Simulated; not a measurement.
**LaS: relaxing cell and atoms and phonons**

Aim: for LaS, 4 runs in a chain (relaxing cell and atoms and phonons).

Program: an electronic-structure code. Level of theory: DFT PBE, scalar-relativistic, plane waves, PAW. These are calculated values, not measurements.

**What is known from experiment.**

Synchrotron X-ray diffraction on LaS powder at ambient pressure gives a cubic lattice constant of 5.852 Å [5]. A polycrystalline, partly amorphous film about 1 micron thick, grown on Si(100) by pulsed laser deposition at 100 °C, gives 5.863 ± 0.007 Å by X-ray diffraction, which its source calls close to the bulk value of 5.857 ± 0.002 Å [4]. The powder value is the better reference for the bulk crystal. Compiled densities are 5.61 g/cm³ (X-ray, from work of 1964) [7], 5.75 g/cm³ [6] and 5.86 g/cm³ (X-ray, from work of 1957) [8]. The powder lattice constant implies about 5.7 g/cm³, so the first is about 1% low and the last, about 3% high, is doubtful. The compiled linear thermal expansion coefficient is 11.6 × 10⁻⁶ /K at room temperature [3]. Under pressure, powder in a diamond anvil cell transforms from the NaCl type to the CsCl type at 27–28 GPa, as seen by synchrotron diffraction [5].

Raman scattering at 295 K, excited at 488 nm in a polycrystalline film on InP(100), shows a disorder-induced acoustic peak at about 86 cm⁻¹ and a shoulder at about 108 cm⁻¹ [4]. With the help of neutron-measured phonon dispersion, the peak is assigned primarily to transverse and longitudinal acoustic phonons at X and K, and the shoulder mainly to those at L [4]. Both therefore belong beside calculated zone-boundary acoustic frequencies, not zone-centre modes. Reference works give a standard formation enthalpy of −456.0 kJ/mol [1, 2], a standard entropy of 73.2 J/(mol K) [2] and a molar heat capacity of 59.0 J/(K mol) at 298.15 K [1]. The heat capacity is doubtful, as it lies well above the Dulong–Petit limit of roughly 50 J/(K mol) for two atoms per formula unit, and LaS has no 4f electrons to account for the excess. Rare-earth monosulfides can depart from 1:1 stoichiometry, and these compiled figures are not fine tests of a calculation.

Sources

[1] a printed reference work, on standard thermochemical properties of inorganic substances
[2] a printed reference work, on standard thermodynamic properties of inorganic substances
[3] a printed reference work, on thermal expansion coefficients of inorganic crystals
[4] "Rare-earth monosulfides as durable and efficient cold cathodes" (2011, arXiv:1107.2547)
[5] "Elastic constants and high-pressure structural transitions in lanthanum monochalcogenides from experiment and theory" (2007, arXiv:cond-mat/0701778)
[6] a printed reference work, on gas porosity and non-metallic inclusions in castings
[7] a printed reference work, on densities of silicides, phosphides and sulfides
[8] a printed reference work, on densities of refractory silicides, phosphides and sulfides

The runs below aren't set against these values.

## Step 1: The structure to begin with

The structure is cubic, space group Fm-3m (No. 225). Conventional cell: a = 5.540 Å, b = 5.540 Å, c = 5.540 Å, α = 90.00°, β = 90.00°, γ = 90.00°. La (site symmetry m-3m) has 6 S at 2.77 Å as nearest neighbours. S (site symmetry m-3m) is surrounded by 6 La at 2.77 Å.

Structure file:

```xyz
2
Lattice="0.0000 2.7698 2.7698 2.7698 0.0000 2.7698 2.7698 2.7698 0.0000" Properties=species:S:1:pos:R:3 pbc="T T T"
La    0.0000    0.0000    0.0000
S     2.7698    2.7698    2.7698
```

## Step 2: Relaxing cell and atoms: LaS, no spin, 21 GPa

Input file input.yaml:

```yaml
crystal:
  lattice:
    - [0.0, 2.7698291284, 2.7698291284]
    - [2.7698291284, 0.0, 2.7698291284]
    - [2.7698291284, 2.7698291284, 0.0]
  atoms:
    - { symbol: La, position: [0.0, 0.0, 0.0] }
    - { symbol: S, position: [0.5, 0.5, 0.5] }
scf:
  occupations: { method: fermi_dirac, width: 0.1 }
output:
  forces: true
  stress: true
  eigenvalues: true
  write_density: true
  write_potential: true
  elf: true
  volumetric_format: npy
hamiltonian:
  xc: pbe
relax:
  f_tol: 0.005
  max_steps: 60
  cell: { stress_tol: 0.01, p_target: 21.0 }
kpoints:
  mp_grid: { grid: [12, 12, 12] }
```

Run with:

```sh
> dft run input.yaml --threads 4 --pin off --max-ram 8192MiB --backend cpu --events-out ev --progress --plain --runs-dir out
```

Output:

```text
Warning: RAYON_NUM_THREADS=4 ignored (pool sized by the plan → 4); use --threads N
Engine: dft, x86_64-unknown-linux-gnu
Pseudopotentials: kind: paw
Pseudopotential: La, paw, valence charge 11, recommended cutoff 420 eV (normal), La.paw
Pseudopotential: S, paw, valence charge 6, recommended cutoff 420 eV (normal), S.paw
Functional definition: PBE
  parameter kappa = 0.804
  parameter beta = 0.06672455060314922
  exchange = pbe_x(kappa = kappa, mu = beta*pi^2/3)
  correlation = pbe_c(beta = beta)
Crystal: 2 atoms, lattice volume = 42.500 Å³
Basis set: ecut = 420 eV, 869 PW (Γ), exchange–correlation on 54×54×54 points (8 copies of the dense FFT grid, shifted against one another)
Bands: 13, of which v1, the nominal top of the filled ones, is band 9 counted from 1 (8 counted from 0)
Symmetry: 48 space group operations
Space group: Fm-3m (ITA 225), of the structure as read, at distance tolerance 3.5e-5 Å
k-points: 72 of 1728
Non-local potential: La, projectors of the file, l = 0: 3, l = 1: 2, l = 2: 2, l = 3: 3
Non-local potential: S, projectors of the file, l = 0: 2, l = 1: 2, l = 2: 2
PAW form: soft (Blöchl's): semilocal exchange-correlation on the pseudo side does not see the compensation charge
PAW one-centre angular grid: La, 590 points (default); XC on 64 Gauss nodes
PAW one-centre angular grid: S, 110 points (default); XC on 64 Gauss nodes
Initial density: superposition of atomic densities (neutral atoms: chi_scale 0, normalization atom), corrected by the library's trained network
Initial wavefunctions: pseudopotential atomic-orbital guess
Functional: x = pbe(κ = 0.804, μ = 0.2195149727645171), c = pbe(β = 0.06672455060314922)
SCF iter   1: F=—  HF=-7156.038138 eV  |F-HF|=—  |Δ(HF+E_count)|=         —  Δρ=1.41e-3  dr2=4.29e-4  ethr=1.77e-3  ⟨swp⟩=4.8  Hψ=4799  notcnv=0
preconditioner: auto → Kerker (q_TF=auto, 2.342 Å⁻¹)  [metal: Δε(μ)=0.068 eV  Ē_g=12.102 eV  σ=0.100 eV  W_gap=0.17  n_scr=14 (ndim 8)  ℏωp=22.1 eV  f_vac=0.000  D(μ)=0.85/eV (n_scr^D=0)]
SCF iter   2: F=—  HF=-7156.036308 eV  |F-HF|=—  |Δ(HF+E_count)|=   1.83e-3  Δρ=8.48e-4  dr2=1.76e-4  ethr=2.52e-6  ⟨swp⟩=2.1  Hψ=1959  notcnv=0
SCF iter   3: F=—  HF=-7156.036408 eV  |F-HF|=—  |Δ(HF+E_count)|=   9.99e-5  Δρ=1.77e-4  dr2=7.86e-6  ethr=1.03e-6  ⟨swp⟩=2.9  Hψ=1626  notcnv=0
SCF iter   4: F=—  HF=-7156.036436 eV  |F-HF|=—  |Δ(HF+E_count)|=   2.81e-5  Δρ=7.94e-5  dr2=1.11e-6  ethr=4.62e-8  ⟨swp⟩=2.3  Hψ=1572  notcnv=0
iter 5 did not close the SCF: its close was put off for the readings that it lacked (scf_convergence_deferred on its scf_iter line)
SCF iter   5: F=-7156.036437 eV  HF=-7156.036437 eV  |F-HF|=2.00e-8  |Δ(HF+E_count)|=   4.89e-7  Δρ=1.16e-5  dr2=4.24e-8  ethr=6.53e-9  ⟨swp⟩=1.0  Hψ=936  notcnv=0
SCF iter   6: F=-7156.036437 eV  HF=-7156.036437 eV  |F-HF|=8.39e-10  |Δ(HF+E_count)|=   2.43e-8  Δρ=2.55e-6  dr2=2.36e-9  ethr=2.49e-10  ⟨swp⟩=5.7  Hψ=5330  notcnv=0
SCF 1 converged in 6 iterations: F = -7156.036437 eV  dr2 = 2.36e-9
relax step   1: F+E_penalty+E_count = -7156.03643655 eV  Δ(F+E_penalty+E_count) = +0.000e0 eV  max|allowed force component| = 1.183e-29 eV/Å  Δτ_max = 0.0000 Å  P = +21.671 GPa  Ω = 42.500 Å³  (6 SCF iters, dr2 threshold 1.00e-7 eV, accepted)
Crystal: 2 atoms, lattice volume = 43.148 Å³
Initial density: handed on by an earlier stage of this run
Initial wavefunctions: those handed on with the density
iter 1 solved again at ethr=4.73e-7 eV; its pass at ethr=3.10e-3 eV (dr2=8.04e-5 eV) is discarded
SCF iter   1: F=—  HF=-7156.119035 eV  |F-HF|=—  |Δ(HF+E_count)|=         —  Δρ=4.22e-4  dr2=7.25e-5  ethr=4.73e-7  ⟨swp⟩=2.1  Hψ=8146  notcnv=0
preconditioner: auto → Kerker (q_TF=auto, 2.336 Å⁻¹)  [metal: Δε(μ)=0.066 eV  Ē_g=12.073 eV  σ=0.100 eV  W_gap=0.16  n_scr=14 (ndim 8)  ℏωp=21.9 eV  f_vac=0.000  D(μ)=0.86/eV (n_scr^D=0)]
SCF iter   2: F=—  HF=-7156.119048 eV  |F-HF|=—  |Δ(HF+E_count)|=   1.27e-5  Δρ=2.43e-4  dr2=2.37e-5  ethr=4.27e-7  ⟨swp⟩=1.9  Hψ=1184  notcnv=0
SCF iter   3: F=—  HF=-7156.119045 eV  |F-HF|=—  |Δ(HF+E_count)|=   3.59e-6  Δρ=5.26e-5  dr2=1.50e-6  ethr=1.39e-7  ⟨swp⟩=2.0  Hψ=1162  notcnv=0
SCF iter   4: F=-7156.119045 eV  HF=-7156.119045 eV  |F-HF|=2.57e-9  |Δ(HF+E_count)|=   3.10e-7  Δρ=1.11e-5  dr2=6.74e-8  ethr=1.18e-9  ⟨swp⟩=6.3  Hψ=5878  notcnv=0
SCF 2 converged in 4 iterations: F = -7156.119045 eV  dr2 = 6.74e-8
relax step   2: F+E_penalty+E_count = -7156.11904484 eV  Δ(F+E_penalty+E_count) = -8.261e-2 eV  max|allowed force component| = 2.712e-30 eV/Å  Δτ_max = 0.0000 Å  P = +19.203 GPa  Ω = 43.148 Å³  energy of the carried Pulay correction = -3.190e-5 eV  (4 SCF iters, dr2 threshold 2.00e-7 eV, rejected (line search))
Crystal: 2 atoms, lattice volume = 42.674 Å³
iter 1 solved again at ethr=2.55e-7 eV; its pass at ethr=3.10e-3 eV (dr2=4.34e-5 eV) is discarded
SCF iter   1: F=—  HF=-7156.059628 eV  |F-HF|=—  |Δ(HF+E_count)|=         —  Δρ=3.07e-4  dr2=3.65e-5  ethr=2.55e-7  ⟨swp⟩=2.9  Hψ=8122  notcnv=0
preconditioner: auto → Kerker (q_TF=auto, 2.340 Å⁻¹)  [metal: Δε(μ)=0.068 eV  Ē_g=12.103 eV  σ=0.100 eV  W_gap=0.17  n_scr=14 (ndim 8)  ℏωp=22.0 eV  f_vac=0.000  D(μ)=0.85/eV (n_scr^D=0)]
SCF iter   2: F=—  HF=-7156.059645 eV  |F-HF|=—  |Δ(HF+E_count)|=   1.69e-5  Δρ=1.75e-4  dr2=1.17e-5  ethr=2.15e-7  ⟨swp⟩=1.8  Hψ=1151  notcnv=0
SCF iter   3: F=—  HF=-7156.059643 eV  |F-HF|=—  |Δ(HF+E_count)|=   1.26e-6  Δρ=3.66e-5  dr2=7.08e-7  ethr=6.87e-8  ⟨swp⟩=2.2  Hψ=1191  notcnv=0
SCF iter   4: F=—  HF=-7156.059643 eV  |F-HF|=—  |Δ(HF+E_count)|=   7.67e-7  Δρ=8.11e-6  dr2=3.61e-8  ethr=4.17e-9  ⟨swp⟩=2.0  Hψ=1487  notcnv=0
SCF iter   5: F=—  HF=-7156.059643 eV  |F-HF|=—  |Δ(HF+E_count)|=   5.59e-9  Δρ=1.39e-6  dr2=8.52e-10  ethr=2.12e-10  ⟨swp⟩=2.1  Hψ=1542  notcnv=0
SCF iter   6: F=—  HF=-7156.059643 eV  |F-HF|=—  |Δ(HF+E_count)|=  3.76e-10  Δρ=4.31e-7  dr2=6.09e-11  ethr=5.01e-12  ⟨swp⟩=2.3  Hψ=1616  notcnv=0
SCF iter   7: F=—  HF=-7156.059643 eV  |F-HF|=—  |Δ(HF+E_count)|=  7.55e-11  Δρ=1.18e-7  dr2=4.01e-12  ethr=3.58e-13 (applied; sched 1.00e-12)  ⟨swp⟩=2.8  Hψ=1572  notcnv=0
SCF iter   8: F=-7156.059643 eV  HF=-7156.059643 eV  |F-HF|=9.09e-13  |Δ(HF+E_count)|=  2.73e-12  Δρ=4.84e-9  dr2=4.29e-15  ethr=1.00e-12  ⟨swp⟩=4.9  Hψ=3378  notcnv=0
SCF 3 converged in 8 iterations: F = -7156.059643 eV  dr2 = 4.29e-15
relax step   3: F+E_penalty+E_count = -7156.05964260 eV  Δ(F+E_penalty+E_count) = -2.321e-2 eV  max|allowed force component| = 1.367e-29 eV/Å  Δτ_max = 0.0000 Å  P = +20.990 GPa  Ω = 42.674 Å³  energy of the carried Pulay correction = -8.629e-6 eV  (8 SCF iters, accepted)
Crystal: 2 atoms, lattice volume = 42.672 Å³
iter 1 solved again at ethr=1.05e-11 eV; its pass at ethr=3.10e-3 eV (dr2=1.79e-9 eV) is discarded
SCF iter   1: F=—  HF=-7156.059274 eV  |F-HF|=—  |Δ(HF+E_count)|=         —  Δρ=1.94e-6  dr2=1.54e-9  ethr=1.05e-11  ⟨swp⟩=2.9  Hψ=8011  notcnv=0
preconditioner: auto → Kerker (q_TF=auto, 2.340 Å⁻¹)  [metal: Δε(μ)=0.068 eV  Ē_g=12.101 eV  σ=0.100 eV  W_gap=0.17  n_scr=14 (ndim 8)  ℏωp=22.0 eV  f_vac=0.000  D(μ)=0.85/eV (n_scr^D=0)]
SCF iter   2: F=—  HF=-7156.059301 eV  |F-HF|=—  |Δ(HF+E_count)|=   2.71e-5  Δρ=9.38e-7  dr2=3.22e-10  ethr=9.07e-12  ⟨swp⟩=2.1  Hψ=1483  notcnv=0
SCF iter   3: F=-7156.059301 eV  HF=-7156.059301 eV  |F-HF|=5.46e-12  |Δ(HF+E_count)|=  3.00e-11  Δρ=3.63e-7  dr2=6.42e-11  ethr=1.52e-12  ⟨swp⟩=5.9  Hψ=3911  notcnv=0
SCF 4 converged in 3 iterations: F = -7156.059301 eV  dr2 = 6.42e-11
relax step   4: F+E_penalty+E_count = -7156.05930094 eV  Δ(F+E_penalty+E_count) = +3.417e-4 eV  max|allowed force component| = 2.630e-30 eV/Å  Δτ_max = 0.0000 Å  P = +21.000 GPa  Ω = 42.672 Å³  energy of the carried Pulay correction = -8.500e-6 eV  (3 SCF iters, dr2 threshold 2.58e-10 eV, accepted)
Initial wavefunctions: pseudopotential atomic-orbital guess (no wavefunctions were taken with the density)
iter 1 solved again at ethr=1.50e-7 eV; its pass at ethr=3.10e-3 eV (dr2=2.55e-5 eV) is discarded
SCF iter   1: F=—  HF=-7156.059283 eV  |F-HF|=—  |Δ(HF+E_count)|=         —  Δρ=1.99e-6  dr2=4.40e-10  ethr=1.50e-7  ⟨swp⟩=3.0  Hψ=7984  notcnv=0
eigensolver tolerance schedule: the retry pair's looser diagonalisation over-reported the residual by 57890.58 of it (diagonalisation noise at an unbounded share of the residual, at the tolerance the schedule requests for it); recorded, not acted on — ethr = c·dr2/N_el stays at c = 1.0e-1
SCF iter   2: F=—  HF=-7156.059310 eV  |F-HF|=—  |Δ(HF+E_count)|=   2.74e-5  Δρ=1.13e-6  dr2=1.12e-10  ethr=2.59e-12  ⟨swp⟩=3.4  Hψ=1995  notcnv=0
SCF iter   3: F=—  HF=-7156.059310 eV  |F-HF|=—  |Δ(HF+E_count)|=  2.46e-10  Δρ=5.43e-7  dr2=3.02e-11  ethr=6.58e-13 (applied; sched 1.00e-12)  ⟨swp⟩=2.3  Hψ=1555  notcnv=0
SCF iter   4: F=—  HF=-7156.059310 eV  |F-HF|=—  |Δ(HF+E_count)|=  7.28e-11  Δρ=6.34e-8  dr2=1.63e-12  ethr=1.78e-13 (applied; sched 1.00e-12)  ⟨swp⟩=2.0  Hψ=1550  notcnv=0
SCF iter   5: F=-7156.059310 eV  HF=-7156.059310 eV  |F-HF|=3.64e-12  |Δ(HF+E_count)|=  3.64e-12  Δρ=2.13e-8  dr2=1.97e-13  ethr=1.00e-12  ⟨swp⟩=4.5  Hψ=3132  notcnv=0
SCF 5 converged in 5 iterations: F = -7156.059310 eV  dr2 = 1.97e-13
relax step   5: F+E_penalty+E_count = -7156.05931007 eV  Δ(F+E_penalty+E_count) = -9.122e-6 eV  max|allowed force component| = 7.889e-31 eV/Å  Δτ_max = 0.0000 Å  P = +21.000 GPa  Ω = 42.672 Å³  stress off target by 2.10e-4 GPa  SCF on the basis re-selected at this cell (its energy is not comparable with the rows above)  (5 SCF iters)
basis re-selected at this cell: Δ(F+E_penalty+E_count) = -9.122e-6 eV, ΔP = -0.000 GPa vs the last step (what re-selecting the basis moved, of the pressure what is left beyond the Pulay correction that the steps carried, after the strain that the cell walked since its last selection, with what the two solves' SCF thresholds leave and, on support functions, any second-order correction that the steps lacked; it is no measure of the basis error at this ecutwfc). This SCF's stress stands 2.10e-4 GPa from its target on what of the cell is left free (relax.cell.stress_tol is 1.00e-2 GPa) and its largest allowed force component is 7.89e-31 eV/Å (relax.f_tol is 5.00e-3 eV/Å): within both
SCF converged after 5 iterations
Free energy (F): -7156.059310 eV
Harris-Foulkes:  -7156.059310 eV  (|F-HF|=3.64e-12)
Internal energy: -7156.030936 eV  (E = F + TS)
E sigma→0 (E₀):  -7156.045123 eV
Entropy (-TS):   -0.028374 eV (-14.187 meV/atom)
Fermi energy:    13.866220 eV
--- Per-component energies (eV) ---
  E_band       = 19.063367
  E_kinetic    = 309.789596
  E_local      = -316.972578  (includes V_loc(G=0)·N_el)
  E_nonlocal   = 125.083537
  E_hartree    = 106.013500
  E_xc         = -241.189818
  E_vxc        = -241.408836  (∫ρ·V_xc dr)
  E_paw        = -6017.765037  (= ΣΔE_a)
  E_vpaw       = -69.455349  (= ΣTr[D̂ρ^β])
  E_aug_tail   = 0.000001  (compensation charges beyond the density's cutoff)
  E_ewald      = -1120.990137
  E_smearing   = -0.028374  (= −TS)
  E_closure    = 0.000000  (closes the sum)
  Σ components = -7156.059310   (vs F -7156.059310, Δ=0.00e0)
--- Forces (eV/Å), atoms counted from 1 ---
  atom   1  La     0.00000000    -0.00000000    -0.00000000
  atom   2  S      0.00000000     0.00000000    -0.00000000
  max |Σ_I F_I| component: 4.27e-30 eV/Å
--- Stress (GPa, compression-positive) ---
       20.999790      -0.000000      -0.000000
       -0.000000      20.999790      -0.000000
       -0.000000      -0.000000      20.999790
  P = ⅓ Tr σ = 20.9998 GPa (209.998 kbar)
--- Band table (eV; the first three rows and the last of 72) ---
  k-point 0: bands = ["-18.6251", "-2.0569", "-2.0569", "-2.0569", "-0.1953", "10.6702", "10.6702", "10.6702", "14.0475", "14.0475", "14.0475", "15.2194", "15.2194"]
  k-point 1: bands = ["-18.6141", "-2.3298", "-2.0628", "-2.0628", "0.0916", "10.3997", "10.4712", "10.4712", "14.0093", "14.1707", "14.1707", "15.4592", "15.4592"]
  k-point 2: bands = ["-18.5839", "-2.8659", "-2.0789", "-2.0789", "0.6683", "9.7620", "10.0186", "10.0186", "14.0175", "14.5112", "14.5112", "15.9268", "15.9268"]
  k-point 71: bands = ["-18.4058", "-3.0614", "-2.9232", "-2.9232", "0.8629", "8.9068", "10.4840", "10.4840", "14.4585", "14.4585", "16.3143", "16.3143", "16.3707"]
--- Relaxed structure (4 steps of the walk, 3 accepted, 1 SCFs on fresh bases) ---
  F+E_penalty+E_count = -7156.05931007 eV   max|allowed force component| = 7.889e-31 eV/Å   (the final SCF, on the basis selected at the relaxed cell)
  cell:  # Å, volume = 42.6718 Å³
    - [-7.197212996465021e-34, 2.773555681319092, 2.773555681319092]
    - [2.773555681319092, -5.604909236185149e-34, 2.773555681319092]
    - [2.773555681319092, 2.773555681319092, -5.732293537007537e-35]
  atoms:
    - { symbol: La, position: [-1.116776359750951e-48, 1.446148189354918e-48, 5.300827882688846e-49] }
    - { symbol: S, position: [0.5, 0.5, 0.5] }
```

Wall time 2.4 s (4 threads of Intel Xeon 6975P-C (Granite Rapids), shared host); peak memory 0.42 GiB.

The steps of the relaxation:

```csv
step,energy from step 1 (eV/cell),largest force component (eV/Å),pressure (GPa),volume (Å³)
1,0.0000,0.0000,21.67,42.50
2,-0.0826,0.0000,19.20,43.15
3,-0.0232,0.0000,20.99,42.67
4,-0.0229,0.0000,21.00,42.67
5,-0.0229,0.0000,21.00,42.67
```

Step 1 is the start. Step 5 repeats the geometry before it on a plane-wave basis chosen anew for that cell, so its energy need not be comparable with the rows above. Step 2 was tried and not accepted.

Lengths and angles in the start's conventional setting:

«Before» is this run's own start.

|  | before | after | change |
| --- | --- | --- | --- |
| a (Å) | 5.540 | 5.547 | +0.1 % |
| b (Å) | 5.540 | 5.547 | +0.1 % |
| c (Å) | 5.540 | 5.547 | +0.1 % |
| volume (Å³/atom) | 21.25 | 21.34 | +0.4 % |
| shortest distance (Å) | 2.770 | 2.774 | +0.1 % |
| space group (0.01 Å) | Fm-3m | Fm-3m | same |

The run keeps the 48 symmetry operations of the start, so it could not have lowered the symmetry.

(Continued in part 2 of 3.)
